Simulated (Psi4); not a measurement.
# One shape, several levels: doublet [HNO2]+

Wanted: a comparison of 3 runs (U-revPBE/def2-TZVP, UPBE/def2-TZVP, UTPSS/def2-TZVP) of doublet [HNO2]+. 

The calculation is run with Psi4 1.11.

2 further runs of the same task are left out: 2 set aside as unsound or not needed.

**Experimental background.**

Nitrous acid has planar trans and cis conformers, which need separate calculations. For the ideal gas at 0 K, a reference work gives formation enthalpies from the elements of $-17.37 \pm 0.32$ kcal/mol (trans) and $-16.85 \pm 0.32$ kcal/mol (cis) [1]. Another compilation gives $-78.66$ and $-76.57$ kJ/mol, respectively, for the gas [2]; these fit room temperature rather than 0 K, since the thermal shift makes the formation enthalpy more negative by roughly 6 kJ/mol. Both place trans lower, by $0.52$ kcal/mol [1] and $2.09$ kJ/mol [2]. Zero-point energy makes the 0 K formation enthalpies less negative than static reaction energies, by roughly 5 kcal/mol. The total dipole moment of the gas-phase cis conformer is compiled as $1.423$ D [4].

Infrared spectra were taken at 11 K in solid argon, on material sublimed from electron-irradiated ice and redeposited with the argon; both conformers were identified by comparison with literature band positions [3]. The trans lines include the O–H stretch at $3568.4$ cm$^{-1}$, the N=O stretch at $1688.1$ cm$^{-1}$ and, as the lower member of a close pair, the N–O–H bend at $1263.8$ cm$^{-1}$ [3]. For cis, the N=O stretch lies at $1632.8$ cm$^{-1}$ and the N–O stretch at $850.2$ cm$^{-1}$ [3]. These are anharmonic fundamentals of a molecule held in a matrix. A harmonic calculation should place the O–H stretch higher, by roughly 200 cm$^{-1}$, mostly through anharmonicity, with a smaller contribution from the lowering of this mode by argon.

Sources

[1] a printed reference work, on enthalpies of formation of small gas molecules
[2] a printed reference work, on thermochemical data and chemical exergy of inorganic compounds
[3] "VIZSLA -- Versatile Ice Zigzag Sublimation Setup for Laboratory Astrochemistry" (2021, arXiv:2107.00445)
[4] a printed reference work, on electric dipole moments of small molecules

This is context; the session makes no direct comparison.

## Step 1: The system as given

The species is [HNO2]+ (4 atoms), meant as a doublet with charge +1. As SMILES of the parent species, `O=NO`. The shape is that of a PBE0-D4/def2-TZVP optimisation. That shape belongs to the parent species and isn't relaxed for this state.

Bond lengths: O1–N2 1.162 Å, N2–O3 1.397 Å, O3–H4 0.967 Å. Angles: O1–N2–O3 111.2°, N2–O3–H4 102.9°.

## Step 2: The energy at U-revPBE/def2-TZVP (run 1)

Contents of job.json:

```json
{
  "schema_name": "qcschema_input",
  "schema_version": 1,
  "molecule": {
    "schema_name": "qcschema_molecule",
    "schema_version": 2,
    "symbols": ["O", "N", "O", "H"],
    "geometry": [0.78168521, 0.08925176, 2.71602777, 0.60499582, -0.79255114, 0.71312595, -0.68530918, 0.82138836, -0.93097358, -0.70135295, -0.11808899, -2.49818014],
    "molecular_charge": 1,
    "molecular_multiplicity": 2,
    "fix_symmetry": "c1"
  },
  "driver": "energy",
  "model": {
    "method": "revpbe",
    "basis": "def2-TZVP"
  },
  "keywords": {
    "reference": "uks",
    "puream": true,
    "e_convergence": 1e-09,
    "d_convergence": 1e-08,
    "scf_type": "pk",
    "dft_radial_points": 99,
    "dft_spherical_points": 590,
    "maxiter": 100,
    "scf_properties": ["QUADRUPOLE", "WIBERG_LOWDIN_INDICES", "DIPOLE"]
  }
}
```

Command:

```
$ psi4 --qcschema job.json -n 1 --memory 1600MB
```

stdout:

```text
[...]
  Running in c1 symmetry.
[...]
  Nuclear repulsion =   70.553867082187708
[...]
  Multiplicity = 2
[...]
  Nalpha       = 12
  Nbeta        = 11
[...]
    Number of basis functions: 99
[...]
   @UKS iter   1:  -205.28171216723274    1.87357e-01   4.71152e-03 DIIS/ADIIS
[...]
   @UKS iter  13:  -205.35429938659450   -1.35856e-11   8.54360e-09 DIIS
[...]
   @S^2 Observed:                7.532254342E-01
[...]
    Orbital Energies [Eh]
    ---------------------
    Alpha Occupied:
       1A    -19.250255     2A    -19.203797     3A    -14.553130
       4A     -1.525152     5A     -1.341192     6A     -0.983077
       7A     -0.882797     8A     -0.820367     9A     -0.817844
      10A     -0.722343    11A     -0.652425    12A     -0.622292
    Alpha Virtual:
      13A     -0.473953    14A     -0.280082    15A     -0.226482
      16A     -0.091687    17A     -0.015930    18A      0.025310
      19A      0.028912    20A      0.076241    21A      0.110836
      22A      0.135294    23A      0.150067    24A      0.165540
      25A      0.193750    26A      0.228372    27A      0.284562
[...]
  @UKS Final Energy:  -205.35429938659450
   => Energetics <=
    Nuclear Repulsion Energy =             70.5538670821877076
    One-Electron Energy =                -412.6223005548273477
    Two-Electron Energy =                 160.6232180526120032
    DFT Exchange-Correlation Energy =     -23.9090839665668646
    Empirical Dispersion Energy =           0.0000000000000000
    VV10 Nonlocal Energy =                  0.0000000000000000
    Total Energy =                       -205.3542993865945050
[...]
 Multipole Moments:
 ------------------------------------------------------------------------------------
     Multipole            Electronic (a.u.)      Nuclear  (a.u.)        Total (a.u.)
 ------------------------------------------------------------------------------------
 L = 1.  Multiply by 2.5417464519 to convert [e a0] to [Debye]
 Dipole X            :          0.3867183           -0.4475488           -0.0608305
 Dipole Y            :         -0.3097211           -0.0906441           -0.4003653
 Dipole Z            :          0.7732327           -1.6187798           -0.8455471
 Magnitude           :                                                    0.9375194
 L = 2.  Multiply by 1.3450342976 to convert [e a0^2] to [Debye ang]
 Quadrupole XX       :        -20.8864102           10.9357497           -9.9506605
 Quadrupole XY       :          7.5206491           -7.5074382            0.0132109
[...]
```

The result, in JSON:

```text
{
 "driver": "energy",
 "model": {
  "method": "revpbe",
  "basis": "def2-TZVP"
 },
 "success": true,
 "return_result": -205.3542993865945,
 "properties": {
  "calcinfo_nbasis": 99,
  "calcinfo_nmo": 99,
  "calcinfo_nalpha": 12,
  "calcinfo_nbeta": 11,
  "calcinfo_natom": 4,
  "nuclear_repulsion_energy": 70.55386708218771,
  "return_energy": -205.3542993865945,
  "scf_one_electron_energy": -412.62230055482735,
  "scf_two_electron_energy": 160.623218052612,
  "scf_xc_energy": -23.909083966566865,
  "scf_dipole_moment": [-0.060830450526378366, -0.40036525335932316, -0.845547091339918],
  "scf_total_energy": -205.3542993865945,
  "scf_iterations": 13
 }
}
```

It took 16 s on 1 thread of AMD EPYC 9B14 (Zen 4), shared host; peak memory 0.68 GiB.

## Step 3: Energy and gradient at UPBE/def2-TZVP (run 2)

Contents of hno2.json:

```json
{
 "schema_name": "qcschema_input",
 "schema_version": 1,
 "molecule": {
  "schema_name": "qcschema_molecule",
  "schema_version": 2,
  "symbols": ["O", "N", "O", "H"],
  "geometry": [0.78168521, 0.08925176, 2.71602777, 0.60499582, -0.79255114, 0.71312595, -0.68530918, 0.82138836, -0.93097358, -0.70135295, -0.11808899, -2.49818014],
  "molecular_charge": 1,
  "molecular_multiplicity": 2,
  "fix_symmetry": "c1",
  "fix_com": true,
  "fix_orientation": true
 },
 "driver": "gradient",
 "model": {
  "method": "pbe",
  "basis": "def2-TZVP"
 },
 "keywords": {
  "reference": "uks",
  "puream": true,
  "e_convergence": 1e-09,
  "d_convergence": 1e-08,
  "scf_type": "pk",
  "dft_radial_points": 99,
  "dft_spherical_points": 590,
  "maxiter": 100
 }
}
```

Command:

```
$ psi4 --qcschema hno2.json -n 1 --memory 1600MB
```

stdout:

```text
[...]
  Running in c1 symmetry.
[...]
  Nuclear repulsion =   70.553867082187708
[...]
  Multiplicity = 2
[...]
  Nalpha       = 12
  Nbeta        = 11
[...]
    Number of basis functions: 99
[...]
   @UKS iter   1:  -205.12386168399246    1.99301e-01   4.78334e-03 DIIS/ADIIS
[...]
   @UKS iter  13:  -205.19830934010392   -1.38698e-11   8.74559e-09 DIIS
[...]
   @S^2 Observed:                7.529738758E-01
[...]
  @UKS Final Energy:  -205.19830934010392
   => Energetics <=
    Nuclear Repulsion Energy =             70.5538670821877076
    One-Electron Energy =                -412.6122340092287004
    Two-Electron Energy =                 160.6023130153455725
    DFT Exchange-Correlation Energy =     -23.7422554284084875
    Empirical Dispersion Energy =           0.0000000000000000
    VV10 Nonlocal Energy =                  0.0000000000000000
    Total Energy =                       -205.1983093401039184
[...]
 Multipole Moments:
 ------------------------------------------------------------------------------------
     Multipole            Electronic (a.u.)      Nuclear  (a.u.)        Total (a.u.)
 ------------------------------------------------------------------------------------
 L = 1.  Multiply by 2.5417464519 to convert [e a0] to [Debye]
 Dipole X            :         -4.1678400            4.3046260            0.1367861
 Dipole Y            :         -1.9528509            1.6191740           -0.3336769
 Dipole Z            :        -16.8619377           16.7741350           -0.0878026
 Magnitude           :                                                    0.3711604
[...]
  -Total Gradient:
     Atom            X                  Y                   Z
    ------   -----------------  -----------------  -----------------
       1       -0.015780472692     0.034986710011     0.004473839183
       2        0.029554504249    -0.070214010912    -0.015937102452
       3       -0.017290890092     0.024161222324    -0.017947929839
       4        0.003519121976     0.011065198387     0.029417223149
[...]
```

The result, in JSON:

```text
{
 "driver": "gradient",
 "model": {
  "method": "pbe",
  "basis": "def2-TZVP"
 },
 "success": true,
 "return_result": [-0.015780472692192016, 0.034986710010804556, 0.004473839182719375, 0.02955450424866299, -0.07021401091155055, -0.015937102452272756, -0.01729089009179649, 0.0241612223240118, -0.017947929838906168, 0.0035191219760331467, 0.011065198387210207, 0.029417223149483196],
 "properties": {
  "calcinfo_nbasis": 99,
  "calcinfo_nmo": 99,
  "calcinfo_nalpha": 12,
  "calcinfo_nbeta": 11,
  "calcinfo_natom": 4,
  "nuclear_repulsion_energy": 70.55386708218771,
  "return_energy": -205.19830934010392,
  "return_gradient": [-0.015780472692192016, 0.034986710010804556, 0.004473839182719375, 0.02955450424866299, -0.07021401091155055, -0.015937102452272756, -0.01729089009179649, 0.0241612223240118, -0.017947929838906168, 0.0035191219760331467, 0.011065198387210207, 0.029417223149483196],
  "scf_one_electron_energy": -412.6122340092287,
  "scf_two_electron_energy": 160.60231301534557,
  "scf_xc_energy": -23.742255428408487,
  "scf_dipole_moment": [0.13678607060988135, -0.33367692157502105, -0.08780263817161682],
  "scf_total_energy": -205.19830934010392,
  "scf_total_gradient": [-0.015780472692192016, 0.034986710010804556, 0.004473839182719375, 0.02955450424866299, -0.07021401091155055, -0.015937102452272756, -0.01729089009179649, 0.0241612223240118, -0.017947929838906168, 0.0035191219760331467, 0.011065198387210207, 0.029417223149483196],
  "scf_iterations": 13
 }
}
```

It took 22 s on 1 thread of AMD EPYC 9B14 (Zen 4), shared host; peak memory 0.68 GiB.

## Step 4: The energy at UTPSS/def2-TZVP (run 3)

Contents of hno2.xyz:

```xyz
4
HNO2
O      0.413650     0.047230     1.437260
N      0.320150    -0.419400     0.377370
O     -0.362650     0.434660    -0.492650
H     -0.371140    -0.062490    -1.321980
```

Contents of run.py:

```python
import psi4

psi4.set_memory(1600000000)
psi4.set_num_threads(1)
psi4.set_output_file('output.dat', False)

with open('hno2.xyz') as f:
    atoms = ''.join(f.readlines()[2:])
m = psi4.geometry('1 2\n' + atoms + 'symmetry c1\nno_reorient\nno_com')

psi4.set_options({
    'basis': 'def2-TZVP',
    'reference': 'uks',
    'puream': True,
    'e_convergence': 1e-09,
    'd_convergence': 1e-08,
    'scf_type': 'pk',
    'dft_radial_points': 99,
    'dft_spherical_points': 590,
    'maxiter': 100,
})

result, w = psi4.energy("tpss", molecule=m, return_wfn=True)
psi4.oeprop(w, "MULLIKEN_CHARGES", "MAYER_INDICES", "QUADRUPOLE")
print('E =', round(result, 9))
```

Command:

```
$ python run.py
```

output.dat:

```text
[...]
  Running in c1 symmetry.
[...]
  Nuclear repulsion =   70.553867106049779
[...]
  Multiplicity = 2
[...]
  Nalpha       = 12
  Nbeta        = 11
[...]
    Number of basis functions: 99
[...]
   @UKS iter   1:  -205.35221829049050    1.71030e-01   4.83034e-03 ADIIS/DIIS
[...]
   @UKS iter  14:  -205.42790370243137   -2.01794e-12   2.79400e-09 DIIS
[...]
   @S^2 Observed:                7.548261810E-01
[...]
  @UKS Final Energy:  -205.42790370243137
   => Energetics <=
    Nuclear Repulsion Energy =             70.5538671060497791
    One-Electron Energy =                -412.6812902554412403
    Two-Electron Energy =                 160.6934594894620147
    DFT Exchange-Correlation Energy =     -23.9939400425019222
    Empirical Dispersion Energy =           0.0000000000000000
    VV10 Nonlocal Energy =                  0.0000000000000000
    Total Energy =                       -205.4279037024313652
[...]
 Multipole Moments:
 ------------------------------------------------------------------------------------
     Multipole            Electronic (a.u.)      Nuclear  (a.u.)        Total (a.u.)
 ------------------------------------------------------------------------------------
 L = 1.  Multiply by 2.5417464519 to convert [e a0] to [Debye]
 Dipole X            :         -4.1673013            4.3046260            0.1373247
 Dipole Y            :         -1.9524005            1.6191740           -0.3332265
 Dipole Z            :        -16.8594389           16.7741351           -0.0853039
 Magnitude           :                                                    0.3703710
 L = 2.  Multiply by 1.3450342976 to convert [e a0^2] to [Debye ang]
 Quadrupole XX       :        -21.6085580           11.6994791           -9.9090789
 Quadrupole XY       :          7.1701917           -7.2187144           -0.0485227
[...]
  Mulliken Charges: (a.u.)
   Center  Symbol    Alpha    Beta     Spin     Total
       1     O     4.16032  3.63911  0.52121  0.20057
       2     N     3.40433  3.16797  0.23636  0.42770
       3     O     4.14213  3.89474  0.24739 -0.03686
       4     H     0.29322  0.29818 -0.00496  0.40859
   Total alpha = 12.00000, Total beta = 11.00000, Total charge =  1.00000
  Mayer Bond Indices:
  Total Bond Index:
  Irrep: 1 Size: 4 x 4
[...]
```

Standard output:

```text
E = -205.427903702
```

Run time: 52 s. Hardware: 1 thread of AMD EPYC 9B14 (Zen 4), shared host; peak memory 0.75 GiB.

## Step 5: The series

| run | level | task | energy (Eh) | HOMO energy (eV) | LUMO energy (eV) | ⟨S²⟩ | wall time |
| --- | --- | --- | --- | --- | --- | --- | --- |
| 1 | U-revPBE/def2-TZVP | energy | -205.354299 | -16.93 | -15.32 | 0.753 | 16 s |
| 2 | UPBE/def2-TZVP | gradient | -205.198309 | -16.99 | -15.43 | 0.753 | 22 s |
| 3 | UTPSS/def2-TZVP | energy | -205.427904 | -17.18 | -15.24 | 0.755 | 52 s |

## Step 6: Summary of results

| quantity | value |
| --- | --- |
| run 3: total energy | -205.42790 Eh |
| run 3: HOMO energy (highest over α and β) | -17.18 eV |
| run 3: LUMO energy (lowest over α and β) | -15.24 eV |
| run 3: ⟨S²⟩ | 0.755 |

**Reading.** Totals of different functionals can't be ranked against each other. All runs together took 89 s, the longest 52 s.
